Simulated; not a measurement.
# An interface of Pd on InP, part 3 of 3

This session takes InP and sets out to relax the bulk, strain Pd to the base's plane, then build the interface, and read its line-up and energy.

DFT LDA, scalar-relativistic, plane waves, PAW.

**9. Relaxing the stack**

input.yaml

```yaml
crystal:
  lattice:
    - [5.8280391048, 0.0, 0.0]
    - [0.0, 5.8280391048, 0.0]
    - [0.0, 0.0, 18.6129048237]
  atoms:
    - { symbol: P, position: [0.25, 0.25, 0.0268630826] }
    - { symbol: P, position: [-0.25, 0.75, 0.0268630826] }
    - { symbol: In, position: [-0.5, 0.0, 0.1051426306] }
    - { symbol: In, position: [0.0, 0.5, 0.1051426306] }
    - { symbol: P, position: [-0.25, 0.25, 0.1834221786] }
    - { symbol: P, position: [-0.75, 0.75, 0.1834221786] }
    - { symbol: In, position: [-1.0, 0.0, 0.2617017266] }
    - { symbol: In, position: [-0.5, 0.5, 0.2617017266] }
    - { symbol: P, position: [-0.75, 0.25, 0.3399812745] }
    - { symbol: P, position: [-1.25, 0.75, 0.3399812745] }
    - { symbol: In, position: [-1.5, 0.0, 0.4182608225] }
    - { symbol: In, position: [-1.0, 0.5, 0.4182608225] }
    - { symbol: Pd, position: [-1.0, 0.5, 0.5729921784] }
    - { symbol: Pd, position: [-0.8, 0.9, 0.5729921784] }
    - { symbol: Pd, position: [-0.6, 1.3, 0.5729921784] }
    - { symbol: Pd, position: [-0.4, 0.7, 0.5729921784] }
    - { symbol: Pd, position: [-0.2, 1.1, 0.5729921784] }
    - { symbol: Pd, position: [-1.3005351918, 0.3997019427, 0.6823760709] }
    - { symbol: Pd, position: [-1.1005351918, 0.7997019427, 0.6823760709] }
    - { symbol: Pd, position: [-0.9005351918, 1.1997019427, 0.6823760709] }
    - { symbol: Pd, position: [-0.7005351918, 0.5997019427, 0.6823760709] }
    - { symbol: Pd, position: [-0.5005351918, 0.9997019427, 0.6823760709] }
    - { symbol: Pd, position: [-1.6010703836, 0.2994038854, 0.7917599634] }
    - { symbol: Pd, position: [-1.4010703836, 0.6994038854, 0.7917599634] }
    - { symbol: Pd, position: [-1.2010703836, 1.0994038854, 0.7917599634] }
    - { symbol: Pd, position: [-1.0010703836, 0.4994038854, 0.7917599634] }
    - { symbol: Pd, position: [-0.8010703836, 0.8994038854, 0.7917599634] }
    - { symbol: Pd, position: [-1.9016055753, 0.1991058281, 0.901143856] }
    - { symbol: Pd, position: [-1.7016055753, 0.5991058281, 0.901143856] }
    - { symbol: Pd, position: [-1.5016055753, 0.9991058282, 0.901143856] }
    - { symbol: Pd, position: [-1.3016055753, 0.3991058281, 0.901143856] }
    - { symbol: Pd, position: [-1.1016055753, 0.7991058282, 0.901143856] }
basis:
  ecutwfc: 420
kpoints:
  mp_grid: { grid: [6, 6, 2] }
hamiltonian:
  xc: lda
scf:
  occupations: { method: gaussian, width: 0.1 }
output:
  forces: true
  stress: true
  eigenvalues: true
  populations: true
  write_density: true
  write_potential: true
  elf: true
  volumetric_format: npy
relax:
  adjacent_minimum: "off"
  f_tol: 0.02
  max_steps: 70
  cell: { fix: [a, b, gamma, alpha, beta], stress_tol: 0.15 }
```

The run is started by

```console
dft run input.yaml --threads 8 --pin off --max-ram 20480MiB --backend cpu --events-out ev --progress --plain --runs-dir out
```

The log of the run:

```text
Warning: RAYON_NUM_THREADS=8 ignored (pool sized by the plan → 8); use --threads N
Engine: dft, aarch64-unknown-linux-gnu
Pseudopotentials: kind: paw
Pseudopotential: P, paw, valence charge 5, recommended cutoff 420 eV (normal), P.paw
Pseudopotential: In, paw, valence charge 13, recommended cutoff 420 eV (normal), In.paw
Pseudopotential: Pd, paw, valence charge 18, recommended cutoff 420 eV (normal), Pd.paw
Functional definition: SPW92
  exchange = slater_x
  correlation = pw_c
Crystal: 32 atoms, lattice volume = 632.207 Å³
Basis set: ecut = 420 eV, 12347 PW (Γ)
Bands: 281, of which v1, the nominal top of the filled ones, is band 234 counted from 1 (233 counted from 0)
Symmetry: 1 space group operations
Space group: P1 (ITA 1), of the structure as read, at distance tolerance 8.6e-5 Å
k-points: 40 of 72 (time reversal used)
Non-local potential: P, projectors of the file, l = 0: 2, l = 1: 2, l = 2: 2
Non-local potential: In, projectors of the file, l = 0: 2, l = 1: 2, l = 2: 2, l = 3: 2
Non-local potential: Pd, projectors of the file, l = 0: 2, l = 1: 2, l = 2: 2, l = 3: 1
PAW form: soft (Blöchl's): semilocal exchange-correlation on the pseudo side does not see the compensation charge
PAW frozen core: P, regenerated for the run's functional, and the local potential with it (the file was generated under x = pbe(κ = 0.804, μ = 0.2195149727645171), c = pbe(β = 0.06672455060314922))
PAW frozen core: In, regenerated for the run's functional, and the local potential with it (the file was generated under x = pbe(κ = 0.804, μ = 0.2195149727645171), c = pbe(β = 0.06672455060314922))
PAW frozen core: Pd, regenerated for the run's functional, and the local potential with it (the file was generated under x = pbe(κ = 0.804, μ = 0.2195149727645171), c = pbe(β = 0.06672455060314922))
PAW one-centre angular grid: P, 110 points (default); XC on 64 Gauss nodes
PAW one-centre angular grid: In, 590 points (default); XC on 64 Gauss nodes
PAW one-centre angular grid: Pd, 590 points (default); XC on 64 Gauss nodes
Initial density: superposition of atomic densities (neutral atoms: chi_scale 0, normalization atom), corrected by the library's trained network
Initial wavefunctions: pseudopotential atomic-orbital guess
Functional: x = slater, c = lda
SCF iter   1: F=—  HF=-173985.411714 eV  |F-HF|=—  |Δ(HF+E_count)|=         —  Δρ=1.74e-2  dr2=1.12e1  ethr=1.77e-3  ⟨swp⟩=6.1  Hψ=42706  notcnv=0  defer=489
preconditioner: auto → LDOS  [metal: Δε(μ)=0.001 eV  Ē_g=8.913 eV  σ=0.100 eV  W_gap=0.00  n_scr=194 (ndim 8)  ℏωp=25.9 eV  f_vac=0.098  D(μ)=39.98/eV (n_scr^D=400)  β→1.0]
SCF iter   2: F=—  HF=-173985.213793 eV  |F-HF|=—  |Δ(HF+E_count)|=   1.98e-1  Δρ=1.25e-2  dr2=9.39e-1  ethr=1.77e-3  ⟨swp⟩=3.0  Hψ=18550  notcnv=0  defer=1384
SCF iter   3: F=—  HF=-173984.977108 eV  |F-HF|=—  |Δ(HF+E_count)|=   2.37e-1  Δρ=4.05e-3  dr2=1.94e-1  ethr=2.01e-4  ⟨swp⟩=2.1  Hψ=17997  notcnv=0  defer=1386
SCF iter   4: F=—  HF=-173984.958481 eV  |F-HF|=—  |Δ(HF+E_count)|=   1.86e-2  Δρ=1.56e-3  dr2=7.47e-2  ethr=4.14e-5  ⟨swp⟩=2.2  Hψ=15916  notcnv=0  defer=1039
SCF iter   5: F=—  HF=-173984.955106 eV  |F-HF|=—  |Δ(HF+E_count)|=   3.37e-3  Δρ=8.67e-4  dr2=1.36e-2  ethr=1.60e-5  ⟨swp⟩=1.0  Hψ=9838  notcnv=0  defer=1039
SCF iter   6: F=—  HF=-173984.954455 eV  |F-HF|=—  |Δ(HF+E_count)|=   6.51e-4  Δρ=3.34e-4  dr2=2.15e-3  ethr=2.91e-6  ⟨swp⟩=1.3  Hψ=9870  notcnv=0  defer=1039
SCF iter   7: F=—  HF=-173984.954335 eV  |F-HF|=—  |Δ(HF+E_count)|=   1.20e-4  Δρ=1.13e-4  dr2=2.11e-4  ethr=4.59e-7  ⟨swp⟩=2.0  Hψ=10194  notcnv=0  defer=1033
SCF iter   8: F=—  HF=-173984.954309 eV  |F-HF|=—  |Δ(HF+E_count)|=   2.62e-5  Δρ=5.25e-5  dr2=3.63e-5  ethr=4.50e-8  ⟨swp⟩=1.9  Hψ=10045  notcnv=0  defer=1033
SCF iter   9: F=—  HF=-173984.953215 eV  |F-HF|=—  |Δ(HF+E_count)|=   1.09e-3  Δρ=3.11e-5  dr2=1.26e-5  ethr=7.77e-9  ⟨swp⟩=1.9  Hψ=13027  notcnv=0  defer=989
SCF iter  10: F=—  HF=-173984.953214 eV  |F-HF|=—  |Δ(HF+E_count)|=   8.57e-7  Δρ=1.45e-5  dr2=4.38e-6  ethr=2.69e-9  ⟨swp⟩=1.3  Hψ=9968  notcnv=0  defer=989
SCF iter  11: F=—  HF=-173984.953214 eV  |F-HF|=—  |Δ(HF+E_count)|=   2.71e-7  Δρ=5.67e-6  dr2=6.87e-7  ethr=9.36e-10  ⟨swp⟩=1.4  Hψ=9923  notcnv=0  defer=989
SCF iter  12: F=-173984.953213 eV  HF=-173984.953213 eV  |F-HF|=7.41e-8  |Δ(HF+E_count)|=   3.00e-8  Δρ=1.80e-6  dr2=7.86e-8  ethr=2.14e-11  ⟨swp⟩=16.6  Hψ=90683  notcnv=0
SCF 1 converged in 12 iterations: F = -173984.953213 eV  dr2 = 7.86e-8
relax step   1: F+E_penalty+E_count = -173984.95321340 eV  Δ(F+E_penalty+E_count) = +0.000e0 eV  max|allowed force component| = 2.243e0 eV/Å  Δτ_max = 0.0000 Å  P = -1.694 GPa  Ω = 632.207 Å³  fix = [a, b, alpha, beta, gamma]  reactions: a +0.733, b +0.551 GPa; alpha -0.020, beta -0.037, gamma +0.182 GPa/rad  (12 SCF iters, dr2 threshold 1.00e-7 eV, accepted)
Crystal: 32 atoms, lattice volume = 615.234 Å³
Basis set: ecut = 420 eV, 11993 PW (Γ)
Initial density: handed on by an earlier stage of this run
Initial wavefunctions: those handed on with the density
iter 1 solved again at ethr=1.17e-3 eV; its pass at ethr=3.10e-3 eV (dr2=5.45e0 eV) is discarded
SCF iter   1: F=—  HF=-173987.492230 eV  |F-HF|=—  |Δ(HF+E_count)|=         —  Δρ=1.23e-2  dr2=5.47e0  ethr=1.17e-3  ⟨swp⟩=3.2  Hψ=57332  notcnv=0
preconditioner: auto → LDOS  [metal: Δε(μ)=0.004 eV  Ē_g=9.106 eV  σ=0.100 eV  W_gap=0.02  n_scr=194 (ndim 8)  ℏωp=26.3 eV  f_vac=0.088  D(μ)=36.17/eV (n_scr^D=358)  β→1.0]
SCF iter   2: F=—  HF=-173987.359438 eV  |F-HF|=—  |Δ(HF+E_count)|=   1.33e-1  Δρ=6.89e-3  dr2=3.96e-1  ethr=1.17e-3  ⟨swp⟩=3.2  Hψ=19618  notcnv=0
SCF iter   3: F=—  HF=-173987.316125 eV  |F-HF|=—  |Δ(HF+E_count)|=   4.33e-2  Δρ=4.96e-3  dr2=2.27e-1  ethr=8.47e-5  ⟨swp⟩=2.2  Hψ=20633  notcnv=0  defer=1255
SCF iter   4: F=—  HF=-173987.266520 eV  |F-HF|=—  |Δ(HF+E_count)|=   4.96e-2  Δρ=8.10e-4  dr2=1.73e-2  ethr=4.86e-5  ⟨swp⟩=2.0  Hψ=15058  notcnv=0  defer=1255
SCF iter   5: F=—  HF=-173987.265552 eV  |F-HF|=—  |Δ(HF+E_count)|=   9.68e-4  Δρ=3.00e-4  dr2=1.51e-3  ethr=3.69e-6  ⟨swp⟩=2.1  Hψ=12542  notcnv=0  defer=1255
SCF iter   6: F=—  HF=-173987.264423 eV  |F-HF|=—  |Δ(HF+E_count)|=   1.13e-3  Δρ=8.99e-5  dr2=9.83e-5  ethr=3.24e-7  ⟨swp⟩=2.2  Hψ=12947  notcnv=0  defer=740
SCF iter   7: F=—  HF=-173987.264415 eV  |F-HF|=—  |Δ(HF+E_count)|=   8.13e-6  Δρ=5.16e-5  dr2=3.57e-5  ethr=2.10e-8  ⟨swp⟩=2.2  Hψ=14416  notcnv=0  defer=708
SCF iter   8: F=—  HF=-173987.264413 eV  |F-HF|=—  |Δ(HF+E_count)|=   1.80e-6  Δρ=2.87e-5  dr2=1.46e-5  ethr=7.63e-9  ⟨swp⟩=1.1  Hψ=9795  notcnv=0  defer=708
SCF iter   9: F=-173987.264410 eV  HF=-173987.264412 eV  |F-HF|=2.17e-6  |Δ(HF+E_count)|=   9.16e-7  Δρ=1.24e-5  dr2=2.29e-6  ethr=6.84e-10  ⟨swp⟩=15.3  Hψ=96687  notcnv=0
SCF 2 converged in 9 iterations: F = -173987.264410 eV  dr2 = 2.29e-6
relax step   2: F+E_penalty+E_count = -173987.26440962 eV  Δ(F+E_penalty+E_count) = -2.311e0 eV  max|allowed force component| = 1.802e0 eV/Å  Δτ_max = 0.1949 Å  P = -0.499 GPa  Ω = 615.234 Å³  energy of the carried Pulay correction = +3.402e-3 eV  fix = [a, b, alpha, beta, gamma]  reactions: a +1.565, b +1.117 GPa; alpha -0.022, beta -0.036, gamma +0.084 GPa/rad  (9 SCF iters, dr2 threshold 3.20e-6 eV, accepted)
Crystal: 32 atoms, lattice volume = 600.586 Å³
Basis set: ecut = 420 eV, 11735 PW (Γ)
iter 1 solved again at ethr=9.09e-4 eV; its pass at ethr=3.10e-3 eV (dr2=4.25e0 eV) is discarded
SCF iter   1: F=—  HF=-173989.022572 eV  |F-HF|=—  |Δ(HF+E_count)|=         —  Δρ=1.27e-2  dr2=4.25e0  ethr=9.09e-4  ⟨swp⟩=3.2  Hψ=57340  notcnv=0
preconditioner: auto → LDOS  [metal: Δε(μ)=0.005 eV  Ē_g=9.259 eV  σ=0.100 eV  W_gap=0.03  n_scr=186 (ndim 8)  ℏωp=26.6 eV  f_vac=0.086  D(μ)=33.56/eV (n_scr^D=304)  β→1.0]
SCF iter   2: F=—  HF=-173988.936634 eV  |F-HF|=—  |Δ(HF+E_count)|=   8.59e-2  Δρ=7.91e-3  dr2=5.97e-1  ethr=9.07e-4  ⟨swp⟩=3.2  Hψ=18534  notcnv=0  defer=1
SCF iter   3: F=—  HF=-173988.827303 eV  |F-HF|=—  |Δ(HF+E_count)|=   1.09e-1  Δρ=3.93e-3  dr2=2.21e-1  ethr=1.28e-4  ⟨swp⟩=2.1  Hψ=20294  notcnv=0  defer=1043
SCF iter   4: F=—  HF=-173988.791530 eV  |F-HF|=—  |Δ(HF+E_count)|=   3.58e-2  Δρ=9.72e-4  dr2=2.99e-2  ethr=4.72e-5  ⟨swp⟩=2.0  Hψ=15081  notcnv=0  defer=1049
SCF iter   5: F=—  HF=-173988.789878 eV  |F-HF|=—  |Δ(HF+E_count)|=   1.65e-3  Δρ=3.46e-4  dr2=2.70e-3  ethr=6.38e-6  ⟨swp⟩=2.0  Hψ=9977  notcnv=0  defer=1049
SCF iter   6: F=—  HF=-173988.788736 eV  |F-HF|=—  |Δ(HF+E_count)|=   1.14e-3  Δρ=1.23e-4  dr2=1.55e-4  ethr=5.78e-7  ⟨swp⟩=2.2  Hψ=14346  notcnv=0  defer=963
SCF iter   7: F=—  HF=-173988.788721 eV  |F-HF|=—  |Δ(HF+E_count)|=   1.45e-5  Δρ=5.86e-5  dr2=4.25e-5  ethr=3.31e-8  ⟨swp⟩=2.0  Hψ=14484  notcnv=0  defer=937
SCF iter   8: F=—  HF=-173988.788718 eV  |F-HF|=—  |Δ(HF+E_count)|=   2.84e-6  Δρ=3.55e-5  dr2=1.61e-5  ethr=9.08e-9  ⟨swp⟩=1.2  Hψ=9829  notcnv=0  defer=913
SCF iter   9: F=—  HF=-173988.788717 eV  |F-HF|=—  |Δ(HF+E_count)|=   1.15e-6  Δρ=1.82e-5  dr2=4.18e-6  ethr=3.44e-9  ⟨swp⟩=1.1  Hψ=9787  notcnv=0  defer=913
SCF iter  10: F=-173988.788716 eV  HF=-173988.788717 eV  |F-HF|=6.28e-7  |Δ(HF+E_count)|=   3.48e-7  Δρ=6.88e-6  dr2=6.73e-7  ethr=6.84e-10  ⟨swp⟩=16.3  Hψ=90551  notcnv=0
SCF 3 converged in 10 iterations: F = -173988.788716 eV  dr2 = 6.73e-7
relax step   3: F+E_penalty+E_count = -173988.78871603 eV  Δ(F+E_penalty+E_count) = -1.524e0 eV  max|allowed force component| = 1.055e0 eV/Å  Δτ_max = 0.1948 Å  P = +1.267 GPa  Ω = 600.586 Å³  energy of the carried Pulay correction = +6.413e-3 eV  fix = [a, b, alpha, beta, gamma]  reactions: a +2.706, b +1.734 GPa; alpha -0.021, beta -0.040, gamma -0.218 GPa/rad  (10 SCF iters, dr2 threshold 3.20e-6 eV, accepted)
[... from here on, the SCF cycles and remarks between the steps are left out ...]
relax step   4: F+E_penalty+E_count = -173989.92947814 eV  Δ(F+E_penalty+E_count) = -1.141e0 eV  max|allowed force component| = 7.982e-1 eV/Å  Δτ_max = 0.1952 Å  P = +1.830 GPa  Ω = 591.952 Å³  energy of the carried Pulay correction = +8.222e-3 eV  fix = [a, b, alpha, beta, gamma]  reactions: a +3.216, b +2.595 GPa; alpha +0.002, beta -0.033, gamma -0.322 GPa/rad  (9 SCF iters, dr2 threshold 3.20e-6 eV, accepted)
relax step   5: F+E_penalty+E_count = -173990.40109338 eV  Δ(F+E_penalty+E_count) = -4.716e-1 eV  max|allowed force component| = 9.961e-1 eV/Å  Δτ_max = 0.1954 Å  P = +2.495 GPa  Ω = 586.418 Å³  energy of the carried Pulay correction = +9.395e-3 eV  fix = [a, b, alpha, beta, gamma]  reactions: a +3.334, b +4.077 GPa; alpha +0.001, beta -0.031, gamma -0.315 GPa/rad  (9 SCF iters, dr2 threshold 3.20e-6 eV, accepted)
relax step   6: F+E_penalty+E_count = -173990.73870057 eV  Δ(F+E_penalty+E_count) = -3.376e-1 eV  max|allowed force component| = 5.075e-1 eV/Å  Δτ_max = 0.1782 Å  P = +2.883 GPa  Ω = 581.404 Å³  energy of the carried Pulay correction = +1.047e-2 eV  fix = [a, b, alpha, beta, gamma]  reactions: a +3.561, b +5.056 GPa; alpha -0.003, beta -0.010, gamma +0.141 GPa/rad  (9 SCF iters, dr2 threshold 3.20e-6 eV, accepted)
relax step   7: F+E_penalty+E_count = -173990.95625693 eV  Δ(F+E_penalty+E_count) = -2.176e-1 eV  max|allowed force component| = 7.538e-1 eV/Å  Δτ_max = 0.2000 Å  P = +2.972 GPa  Ω = 578.425 Å³  energy of the carried Pulay correction = +1.111e-2 eV  fix = [a, b, alpha, beta, gamma]  reactions: a +3.849, b +5.203 GPa; alpha +0.010, beta +0.007, gamma +0.462 GPa/rad  (8 SCF iters, dr2 threshold 3.20e-6 eV, accepted)
relax step   8: F+E_penalty+E_count = -173991.20678293 eV  Δ(F+E_penalty+E_count) = -2.505e-1 eV  max|allowed force component| = 5.697e-1 eV/Å  Δτ_max = 0.2000 Å  P = +3.022 GPa  Ω = 575.646 Å³  energy of the carried Pulay correction = +1.171e-2 eV  fix = [a, b, alpha, beta, gamma]  reactions: a +4.147, b +4.851 GPa; alpha +0.034, beta +0.019, gamma +0.525 GPa/rad  (8 SCF iters, dr2 threshold 3.20e-6 eV, accepted)
relax step   9: F+E_penalty+E_count = -173991.34303090 eV  Δ(F+E_penalty+E_count) = -1.362e-1 eV  max|allowed force component| = 1.626e-1 eV/Å  Δτ_max = 0.2000 Å  P = +2.688 GPa  Ω = 577.422 Å³  energy of the carried Pulay correction = +1.132e-2 eV  fix = [a, b, alpha, beta, gamma]  reactions: a +4.002, b +4.082 GPa; alpha +0.339, beta +0.205, gamma +0.396 GPa/rad  (8 SCF iters, dr2 threshold 3.20e-6 eV, accepted)
relax step  10: F+E_penalty+E_count = -173991.40235484 eV  Δ(F+E_penalty+E_count) = -5.932e-2 eV  max|allowed force component| = 1.698e-1 eV/Å  Δτ_max = 0.2000 Å  P = +2.655 GPa  Ω = 578.045 Å³  energy of the carried Pulay correction = +1.119e-2 eV  fix = [a, b, alpha, beta, gamma]  reactions: a +4.049, b +3.995 GPa; alpha +0.646, beta +0.401, gamma +0.330 GPa/rad  (9 SCF iters, dr2 threshold 1.65e-6 eV, accepted)
relax step  11: F+E_penalty+E_count = -173991.45494618 eV  Δ(F+E_penalty+E_count) = -5.259e-2 eV  max|allowed force component| = 1.547e-1 eV/Å  Δτ_max = 0.1949 Å  P = +2.744 GPa  Ω = 577.585 Å³  energy of the carried Pulay correction = +1.129e-2 eV  fix = [a, b, alpha, beta, gamma]  reactions: a +4.123, b +4.203 GPa; alpha +0.791, beta +0.510, gamma +0.256 GPa/rad  (8 SCF iters, dr2 threshold 1.80e-6 eV, accepted)
relax step  12: F+E_penalty+E_count = -173991.47836303 eV  Δ(F+E_penalty+E_count) = -2.342e-2 eV  max|allowed force component| = 1.667e-1 eV/Å  Δτ_max = 0.1351 Å  P = +2.878 GPa  Ω = 576.192 Å³  energy of the carried Pulay correction = +1.159e-2 eV  fix = [a, b, alpha, beta, gamma]  reactions: a +4.209, b +4.398 GPa; alpha +0.696, beta +0.555, gamma +0.285 GPa/rad  (9 SCF iters, dr2 threshold 1.49e-6 eV, accepted)
relax step  13: F+E_penalty+E_count = -173991.46166488 eV  Δ(F+E_penalty+E_count) = +1.670e-2 eV  max|allowed force component| = 1.650e-1 eV/Å  Δτ_max = 0.1423 Å  P = +2.739 GPa  Ω = 576.322 Å³  energy of the carried Pulay correction = +1.156e-2 eV  fix = [a, b, alpha, beta, gamma]  (9 SCF iters, dr2 threshold 1.74e-6 eV, rejected (line search))
Crystal: 32 atoms, lattice volume = 576.261 Å³
iter 1 solved again at ethr=6.61e-5 eV; its pass at ethr=3.10e-3 eV (dr2=3.09e-1 eV) is discarded
SCF iter   1: F=—  HF=-173991.573506 eV  |F-HF|=—  |Δ(HF+E_count)|=         —  Δρ=7.79e-3  dr2=2.72e-1  ethr=6.61e-5  ⟨swp⟩=1.9  Hψ=45132  notcnv=0
preconditioner: auto → LDOS  [metal: Δε(μ)=0.005 eV  Ē_g=9.508 eV  σ=0.100 eV  W_gap=0.03  n_scr=186 (ndim 8)  ℏωp=27.1 eV  f_vac=0.073  D(μ)=27.55/eV (n_scr^D=242)  β→1.0]
SCF iter   2: F=—  HF=-173991.560370 eV  |F-HF|=—  |Δ(HF+E_count)|=   1.31e-2  Δρ=5.05e-3  dr2=2.12e-1  ethr=5.81e-5  ⟨swp⟩=2.0  Hψ=22402  notcnv=0
SCF iter   3: F=—  HF=-173991.489267 eV  |F-HF|=—  |Δ(HF+E_count)|=   7.11e-2  Δρ=8.95e-4  dr2=7.70e-3  ethr=4.53e-5  ⟨swp⟩=2.0  Hψ=21583  notcnv=0
SCF iter   4: F=—  HF=-173991.487569 eV  |F-HF|=—  |Δ(HF+E_count)|=   1.70e-3  Δρ=2.95e-4  dr2=8.06e-4  ethr=1.64e-6  ⟨swp⟩=2.0  Hψ=19600  notcnv=0
SCF iter   5: F=—  HF=-173991.487415 eV  |F-HF|=—  |Δ(HF+E_count)|=   1.54e-4  Δρ=1.06e-4  dr2=1.88e-4  ethr=1.72e-7  ⟨swp⟩=2.4  Hψ=17719  notcnv=0
SCF iter   6: F=—  HF=-173991.487404 eV  |F-HF|=—  |Δ(HF+E_count)|=   1.08e-5  Δρ=6.12e-5  dr2=5.96e-5  ethr=4.02e-8  ⟨swp⟩=2.0  Hψ=14492  notcnv=0
SCF iter   7: F=—  HF=-173991.487389 eV  |F-HF|=—  |Δ(HF+E_count)|=   1.50e-5  Δρ=2.90e-5  dr2=9.83e-6  ethr=1.27e-8  ⟨swp⟩=1.9  Hψ=12963  notcnv=0
SCF iter   8: F=—  HF=-173991.486441 eV  |F-HF|=—  |Δ(HF+E_count)|=   9.47e-4  Δρ=1.04e-5  dr2=1.09e-6  ethr=2.10e-9  ⟨swp⟩=1.8  Hψ=11812  notcnv=0
SCF iter   9: F=—  HF=-173991.486441 eV  |F-HF|=—  |Δ(HF+E_count)|=   1.03e-7  Δρ=3.86e-6  dr2=1.73e-7  ethr=2.32e-10  ⟨swp⟩=2.1  Hψ=15199  notcnv=0
SCF iter  10: F=—  HF=-173991.486441 eV  |F-HF|=—  |Δ(HF+E_count)|=   9.26e-9  Δρ=1.97e-6  dr2=4.86e-8  ethr=3.69e-11  ⟨swp⟩=1.6  Hψ=11642  notcnv=0
SCF iter  11: F=—  HF=-173991.486441 eV  |F-HF|=—  |Δ(HF+E_count)|=   2.97e-9  Δρ=8.90e-7  dr2=1.07e-8  ethr=1.04e-11  ⟨swp⟩=1.8  Hψ=11717  notcnv=0
SCF iter  12: F=-173991.486441 eV  HF=-173991.486441 eV  |F-HF|=1.63e-9  |Δ(HF+E_count)|=  8.73e-10  Δρ=4.00e-7  dr2=1.84e-9  ethr=1.00e-12  ⟨swp⟩=10.1  Hψ=66168  notcnv=0
SCF 14 converged in 12 iterations: F = -173991.486441 eV  dr2 = 1.84e-9
relax step  14: F+E_penalty+E_count = -173991.48644138 eV  Δ(F+E_penalty+E_count) = -8.078e-3 eV  max|allowed force component| = 1.217e-2 eV/Å  Δτ_max = 0.0308 Å  P = +2.860 GPa  Ω = 576.261 Å³  energy of the carried Pulay correction = +1.158e-2 eV  fix = [a, b, alpha, beta, gamma]  reactions: a +4.190, b +4.394 GPa; alpha +0.710, beta +0.523, gamma +0.271 GPa/rad  (12 SCF iters, accepted)
Crystal: 32 atoms, lattice volume = 577.242 Å³
```

Wall time 54 min (8 threads of Arm Neoverse V2, shared host).

It was stopped at the time limit.

**10. Outcome**

What follows sums up all 3 parts. Changes of volume or cell count from the first structure of part 1.

| quantity | value |
| --- | --- |
| bulk: relaxed cell (conventional) | a = 5.828 Å, b = 5.828 Å, c = 5.828 Å, α = 90.00°, β = 90.00°, γ = 90.00° |
| bulk: space group (0.01 Å) | F-43m (No. 216) |
| bulk: volume | 24.74 Å³/atom |
| bulk: formation energy (elements from runs with the same settings, not shown) | -0.22 eV/atom |
| strain of the film in the plane (xx, yy) | -4.0 %, -4.0 % |
| strain energy of the film | 35 meV/atom |

**Reading.** The bulk's relaxed volume is 3.8 % smaller than at the start. A measured lattice constant a of InP is 5.86875 Å (291.15 K; a printed reference work, data compilation); the calculated 5.828 Å misses it by -0.7 %. That is the cell relaxed with LDA, without thermal expansion or zero-point motion.
